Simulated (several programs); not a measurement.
# SiC (F-43m) from semi-empirical methods to plane-wave DFT

Measured values to be reproduced:
- band gap: 2.36 eV (band gap at room temperature; 300 K; indirect gap; a printed reference work on silicon carbide polytypes structure and band gap)
- bulk modulus: 224 GPa (bulk modulus B0; a printed reference work on screened hybrid functionals for group IV semiconductors)
- volume: 10.36 Å³ an atom (from the lattice constants; cubic lattice constant; 300 K; a printed reference work on basic parameters of silicon carbide polytypes)

SiC (F-43m) from a database of computed structures, relaxed with r2SCAN in the unnamed code, was computed with several methods. It is cubic, F-43m (No. 216); conventional cell a = 4.356 Å, 10.33 Å³ an atom. Around Si lie 4 C at 1.89 Å; around C lie 4 Si at 1.89 Å. The values are computed, spin-unpolarised.

```cif
data_structure
_symmetry_space_group_name_H-M 'P 1'
_symmetry_Int_Tables_number 1
_cell_length_a 3.0802
_cell_length_b 3.0802
_cell_length_c 3.0802
_cell_angle_alpha 60.000
_cell_angle_beta 60.000
_cell_angle_gamma 60.000
_cell_volume 20.66
loop_
_atom_site_label
_atom_site_type_symbol
_atom_site_fract_x
_atom_site_fract_y
_atom_site_fract_z
_atom_site_occupancy
Si1 Si 0.25000 0.25000 0.25000 1
C1 C 0.00000 0.00000 0.00000 1
```

Gaps and times are for a single point on this cell; volume and bulk modulus come from each method's own relaxation or energy curve at fixed shape. Times are rough, from shared hosts (Arm Neoverse V1; Arm Neoverse V2; NVIDIA H100 80GB HBM3), and each method has its own mesh and cell size. A star marks a curve whose lowest point is an end point. PM6 (MOPAC), PM7 (MOPAC), GFN1-xTB (tblite), GFN2-xTB (tblite) treat a cluster of cells at its zone centre, which samples few k points: where these miss a band edge, the gap comes out too large for that reason alone. Gaps from k meshes are read at a limited set of points (mesh, symmetry points, PBE's band edges), so each method's own least gap may be somewhat smaller. Force fields have no electrons; where one was fitted to this phase, its volume and modulus reflect the fit. xTB and the PM methods were fitted mostly to molecules, and can miss a solid's gap by electronvolts. Minimal bases can be far off for gaps. Times of the plane-wave ladder aren't listed, since it ran on unlike processors and cards. GLLB-SC's gap includes the derivative discontinuity. G0W0 is at finite bands, cutoff and mesh. d marks a direct gap, i an indirect one (no mark: not told apart), a dash a value that wasn't computed or didn't pass its checks.

```tsv
method	kind	gap (eV)	own volume (Å³/atom)	bulk modulus (GPa)	atoms computed	processor time
PBEsol	semilocal	–	10.34	–	2	–
SiC_Erhart-Albe.tersoff (LAMMPS)	force field	–	10.36	224	2	–
SiC.vashishta (LAMMPS)	force field	–	10.35	225	2	–
SiCGe.tersoff (LAMMPS)	force field	–	10.09	–	2	–
light PBE (260 eV and a coarse mesh)	light plane-wave	1.25 i	–	–	2	0.38 s
non-self-consistent DFTB (CP2K)	tight binding	7.57 d	–	–	2	–
PBE	semilocal	1.36 i	10.50	212	2	–
LDA	semilocal	1.32 i	10.14	–	2	–
GFN1-xTB (tblite)	tight binding	1.85	11.28*	204*	cluster	–
r2SCAN	semilocal	1.71 i	10.33	227	2	–
GLLB-SC (GPAW)	model potential	2.50	–	–	2	–
PBE/single zeta (GPAW)	small basis	3.17 i	–	–	2	–
GFN2-xTB (tblite)	tight binding	2.38	10.52	238	cluster	–
PBE/SZV (CP2K)	small basis	5.82 i	11.26*	198*	2	–
PM7 (MOPAC)	semi-empirical	7.79	11.14	342	cluster	–
PM6 (MOPAC)	semi-empirical	11.22	–	–	cluster	–
PBE/DZVP (CP2K)	small basis	1.41 i	10.46	213	2	–
G0W0@LDA (140 eV screening cutoff)	many-body	2.17	–	–	2	–
LC-ωPBE	hybrid	7.08 i	–	–	2	–
G0W0@PBE (300 eV screening cutoff)	many-body	2.32	–	–	2	–
HSE06	hybrid	2.23 i	10.28	–	2	–
PBE0	hybrid	2.95 i	–	–	2	–
DDH-PBE0	hybrid	2.26 i	–	–	2	–
Hartree-Fock	exact exchange	8.66 i	–	–	2	–
G0W0@r2SCAN (220 eV screening cutoff)	many-body	2.44	–	–	2	–
G0W0@HSE06 (220 eV screening cutoff)	many-body	2.66	–	–	2	–
G0W0@PBE0 (220 eV screening cutoff)	many-body	2.82	–	–	2	–
```

Against HSE06 (2.23 eV) and with closed or daggered gaps left aside, the nearest gap at the points sampled is that of DDH-PBE0 (+0.03 eV) and the farthest that of PM6 (MOPAC) (+8.99 eV). HSE06 is only a yardstick of convenience, and nearness to it can be luck.

Volumes against r2SCAN's: PBEsol +0.1 %, SiC_Erhart-Albe.tersoff (LAMMPS) +0.2 %, SiC.vashishta (LAMMPS) +0.1 %, SiCGe.tersoff (LAMMPS) -2.4 %, PBE +1.6 %, LDA -1.9 %, GFN2-xTB (tblite) +1.8 %, PM7 (MOPAC) +7.8 %, PBE/DZVP (CP2K) +1.2 %, HSE06 -0.5 %.

Comparison with experiment:
- Band gap, measured 2.36 eV: light PBE (260 eV and a coarse mesh) -1.11 eV, non-self-consistent DFTB (CP2K) +5.21 eV, PBE -1.00 eV, LDA -1.04 eV, GFN1-xTB (tblite) -0.51 eV, r2SCAN -0.65 eV, GLLB-SC (GPAW) +0.14 eV, PBE/single zeta (GPAW) +0.81 eV, GFN2-xTB (tblite) +0.02 eV, PBE/SZV (CP2K) +3.46 eV, PM7 (MOPAC) +5.44 eV, PM6 (MOPAC) +8.86 eV, PBE/DZVP (CP2K) -0.95 eV, G0W0@LDA (140 eV screening cutoff) -0.19 eV, LC-ωPBE +4.72 eV, G0W0@PBE (300 eV screening cutoff) -0.04 eV, HSE06 -0.13 eV, PBE0 +0.59 eV, DDH-PBE0 -0.10 eV, Hartree-Fock +6.30 eV, G0W0@r2SCAN (220 eV screening cutoff) +0.08 eV, G0W0@HSE06 (220 eV screening cutoff) +0.30 eV, G0W0@PBE0 (220 eV screening cutoff) +0.46 eV.
- Bulk modulus, measured 224 GPa: SiC_Erhart-Albe.tersoff (LAMMPS) 0.0 %, SiC.vashishta (LAMMPS) +0.6 %, PBE -5.1 %, r2SCAN +1.4 %, GFN2-xTB (tblite) +6.2 %, PM7 (MOPAC) +52.7 %, PBE/DZVP (CP2K) -4.9 %.
- Volume, measured 10.36 Å³ an atom: PBEsol -0.2 %, SiC_Erhart-Albe.tersoff (LAMMPS) 0.0 %, SiC.vashishta (LAMMPS) -0.1 %, SiCGe.tersoff (LAMMPS) -2.6 %, PBE +1.4 %, LDA -2.1 %, r2SCAN -0.2 %, GFN2-xTB (tblite) +1.5 %, PM7 (MOPAC) +7.5 %, PBE/DZVP (CP2K) +0.9 %, HSE06 -0.7 %.
The calculations are for a static lattice; samples hold vibrations, temperature and, in optical gaps, excitons. A measured value is shown where most reports agree with it, and only for the quantities listed.
